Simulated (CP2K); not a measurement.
# CN (SMILES [C]#N) at GFN2-xTB

What is the vertical ionisation energy of CN at GFN2-xTB? 

The results are computed with CP2K 2026.2.

11 further runs of the same task are left out: 8 that didn't finish, 3 set aside as unsound or not needed.

**Experimental background.**

**Q: What is the bond length?**
A: Reference works give 1.1718 Å for the gas-phase molecule in its ²Σ ground state [1, 2]. This is the equilibrium separation, derived from molecular spectroscopy [1].

**Q: Where does the C–N stretch lie?**
A: The compiled harmonic wavenumber of gaseous ¹²C¹⁴N is 2068.705 cm⁻¹ [1], the value to set beside a harmonic calculation. Anharmonicity lowers the observed fundamental by roughly 26 cm⁻¹. A gas-phase fundamental of 2046.16 cm⁻¹, quoted from earlier work [4], lies only 22.5 cm⁻¹ below the harmonic value and so appears about 4 cm⁻¹ too high. In solid argon, infrared spectra place the band at 2044.4 cm⁻¹ [3, 4], and that of ¹³CN at 2002.2 cm⁻¹ [4]. These are fundamentals of the trapped radical, which the matrix may shift slightly from the gas.

**Q: What is known of electronic excitation, ionisation and electron attachment?**
A: Laser-induced fluorescence in acetonitrile or methane/nitrogen plasmas excites the B ²Σ⁺ ← X ²Σ⁺ transition at 387 nm [7]; this is a pump wavelength, not a measured absorption maximum. The compiled first ionisation energy is 14 eV [11], a rounded value. For the electron affinity, reference works give 3.82 eV [5] and 3.862 eV [6]; the second agrees with the accepted value, while the first is older and slightly low.

**Q: How strong is the bond, and what is the enthalpy of formation?**
A: The compiled dissociation energy D₀ is 755.6 kJ/mol [10], roughly 10 kJ/mol above the value now accepted. Compiled enthalpies of formation of the gas are 423 ± 4 kJ/mol [8] and, at 0 K, 456 ± 12 kJ/mol [9]. Both are old values, lying on either side of the roughly 440 kJ/mol now accepted, and the difference between them is far too large to come from temperature. None of these three energies is suited to a fine test.

Sources

[1] a printed reference work, on spectroscopic constants of diatomic molecules
[2] a printed reference work, on bond properties of heteronuclear diatomic molecules
[3] "Cyanides, Isocyanides, and Hydrides of Zn, Cd and Hg from Metal Atom and HCN Reactions: Matrix Infrared Spectra and Electronic Structure Calculations" (2021, doi:10.1002/cphc.202100011)
[4] "(Noble Gas) n ‐NC+ Molecular Ions in Noble Gas Matrices: Matrix Infrared Spectra and Electronic Structure Calculations" (2021, doi:10.1002/chem.202103142)
[5] a printed reference work, on molecular dipole moments, polarizabilities and electron affinities
[6] a printed reference work, on electron affinities and ionization of atoms and molecules
[7] a printed reference work, on laser-induced fluorescence detection of plasma species
[8] a printed reference work, on thermochemical and electrochemical data tables
[9] a printed reference work, on standard thermodynamic properties of substances
[10] a printed reference work, on spatial-energy parameters and molecular dissociation energies
[11] a printed reference work, on molecular orbital description of homonuclear diatomic molecules

The runs below aren't set against these values.

## 1. The system as given

CN has 2 atoms, charge 0, and is taken as a doublet. As SMILES, `[C]#N`. Geometry: relaxed at PBE0-D4/def2-TZVP.

Bond lengths: C1–N2 1.160 Å.

## 2. A single-point energy at GFN2-xTB

molecule.xyz reads:

```xyz
2

C      0.495600    -0.160400     0.255200
N     -0.495600     0.160400    -0.255200
```

run.inp reads:

```
&FORCE_EVAL
   METHOD QS
   &DFT
      MULTIPLICITY 2
      SPIN_POLARIZED T
      ! Quickstep
      &QS
         METHOD XTB
         EPS_DEFAULT 1.0E-10
         &XTB
            GFN_TYPE TBLITE
            &TBLITE
               METHOD GFN2
            &END TBLITE
            CHECK_ATOMIC_CHARGES F
         &END XTB
      &END QS
      &POISSON
         PERIODIC NONE
         POISSON_SOLVER ANALYTIC
      &END POISSON
      &SCF
         SCF_GUESS ATOMIC
         EPS_SCF 1.0E-06
         MAX_SCF 150
         ADDED_MOS 8
         &DIAGONALIZATION
            ALGORITHM STANDARD
         &END DIAGONALIZATION
         &MIXING
            METHOD DIRECT_P_MIXING
            ALPHA 0.4
         &END MIXING
         &SMEAR ON
            METHOD FERMI_DIRAC
            ELECTRONIC_TEMPERATURE [K] 300
         &END SMEAR
      &END SCF
      &PRINT
         &MOMENTS
            PERIODIC F
            REFERENCE COM
            MAX_MOMENT 1
         &END MOMENTS
         &MO ON
            ENERGIES T
            OCCUPATION_NUMBERS T
            NDIGITS 6
            &EACH
               QS_SCF 0
            &END EACH
            ADD_LAST NUMERIC
         &END MO
         &HIRSHFELD OFF
         &END HIRSHFELD
      &END PRINT
   &END DFT
   ! structure
   &SUBSYS
      ! vacuum box
      &CELL
         ABC 17 16.3 16.5
         PERIODIC NONE
      &END CELL
      &TOPOLOGY
         COORD_FILE_NAME molecule.xyz
         COORD_FILE_FORMAT XYZ
         &CENTER_COORDINATES
         &END CENTER_COORDINATES
      &END TOPOLOGY
   &END SUBSYS
&END FORCE_EVAL

&GLOBAL
   PROJECT_NAME run
   RUN_TYPE ENERGY
   PRINT_LEVEL MEDIUM
&END GLOBAL
```

Started as:

```
$ OMP_NUM_THREADS=1 cp2k.psmp run.inp > run.out
```

Output:

```text
CP2K| version string:                                       CP2K version 2026.2
[...]
 GLOBAL| Method name                                                        CP2K
[...]
 GLOBAL| Run type                                                         ENERGY
[...]
 *** WARNING in qs_environment.F:2191 :: More ADDED_MOs requested for beta ***
 *** spin than available.                                                  ***
[...]
                             - Atoms:                                          2
[...]
                             - Spherical basis functions:                      8
[...]
 Number of electrons:                                                          5
[...]
  *** SCF run converged in    15 steps ***
[...]
  Fermi energy:                                                -0.43339587775054
[...]
 TB_DIPOLE| Moment [Debye]          0.21447929      -0.06941581       0.11044212
 TB_DIPOLE| Derivative [a.u.]       0.00000000       0.00000000       0.00000000
[...]
 ENERGY| Total FORCE_EVAL ( QS ) energy [hartree]             -4.901242962189776
[...]
```

It took 0.28 s on 1 thread of Arm Neoverse V1, shared host.

## 3. The singlet cation, same level

molecule.xyz is that of step 2.

qs.inp reads:

```
&FORCE_EVAL
    METHOD QS
    &DFT
        CHARGE 1
        MULTIPLICITY 1
        &QS
            METHOD XTB
            EPS_DEFAULT 1.0E-10
            &XTB
                GFN_TYPE TBLITE
                &TBLITE
                    METHOD GFN2
                &END TBLITE
                CHECK_ATOMIC_CHARGES F
            &END XTB
        &END QS
        # no periodic images
        &POISSON
            PERIODIC NONE
            POISSON_SOLVER ANALYTIC
        &END POISSON
        # SCF settings
        &SCF
            SCF_GUESS ATOMIC
            EPS_SCF 1.0E-06
            MAX_SCF 150
            ADDED_MOS 8
            &DIAGONALIZATION
                ALGORITHM STANDARD
            &END DIAGONALIZATION
            &MIXING
                METHOD DIRECT_P_MIXING
                ALPHA 0.4
            &END MIXING
            &SMEAR ON
                METHOD FERMI_DIRAC
                ELECTRONIC_TEMPERATURE [K] 300
            &END SMEAR
        &END SCF
        # extra output
        &PRINT
            &MOMENTS
                PERIODIC F
                REFERENCE COM
                MAX_MOMENT 1
            &END MOMENTS
            &MO ON
                ENERGIES T
                OCCUPATION_NUMBERS T
                NDIGITS 6
                &EACH
                    QS_SCF 0
                &END EACH
                ADD_LAST NUMERIC
            &END MO
            &HIRSHFELD OFF
            &END HIRSHFELD
        &END PRINT
    &END DFT
    # structure
    &SUBSYS
        &CELL
            ABC [angstrom] 17 16.3 16.5
            PERIODIC NONE
        &END CELL
        &TOPOLOGY
            COORD_FILE_NAME molecule.xyz
            COORD_FILE_FORMAT XYZ
            &CENTER_COORDINATES
            &END CENTER_COORDINATES
        &END TOPOLOGY
    &END SUBSYS
&END FORCE_EVAL

&GLOBAL
    PROJECT_NAME qs
    RUN_TYPE ENERGY
    PRINT_LEVEL MEDIUM
&END GLOBAL
```

Started as:

```
$ OMP_NUM_THREADS=1 cp2k.psmp qs.inp > qs.out
```

Output:

```text
CP2K| version string:                                       CP2K version 2026.2
[...]
 GLOBAL| Method name                                                        CP2K
[...]
 GLOBAL| Run type                                                         ENERGY
[...]
                             - Atoms:                                          2
[...]
                             - Spherical basis functions:                      8
[...]
 Number of electrons:                                                          8
[...]
  *** SCF run converged in    17 steps ***
[...]
  Fermi energy:                                                -0.89505853485194
[...]
 TB_DIPOLE| Moment [Debye]          0.00090968      -0.00029442       0.00046842
 TB_DIPOLE| Derivative [a.u.]       0.00000000       0.00000000       0.00000000
[...]
 ENERGY| Total FORCE_EVAL ( QS ) energy [hartree]             -4.245998484433844
[...]
```

Wall time 0.26 s (1 thread of Arm Neoverse V1, shared host).

## 4. Results

At GFN2-xTB:

```
                                             quantity        value
                             doublet CN: total energy  -4.90124 Eh
doublet CN: dipole moment (from atomic charges alone)       0.25 D
       doublet CN: HOMO energy (highest over α and β)    -12.15 eV
        doublet CN: LUMO energy (lowest over α and β)    -11.43 eV
                         singlet cation: total energy  -4.24600 Eh
                          singlet cation: HOMO energy    -26.24 eV
                          singlet cation: LUMO energy    -23.44 eV
                        singlet cation: HOMO–LUMO gap      2.80 eV
   vertical ionisation energy (to the singlet cation)    17.830 eV
```

In words: The vertical ionisation energy comes to 17.83 eV (1720 kJ/mol). Only the singlet of the ionised species was computed; a triplet could lie lower. xTB total energies overstate such differences by several eV unless an empirical shift is taken off; none is applied here. The dipole (doublet CN) comes from point charges on the atoms alone, without atomic dipoles, so it is partial.
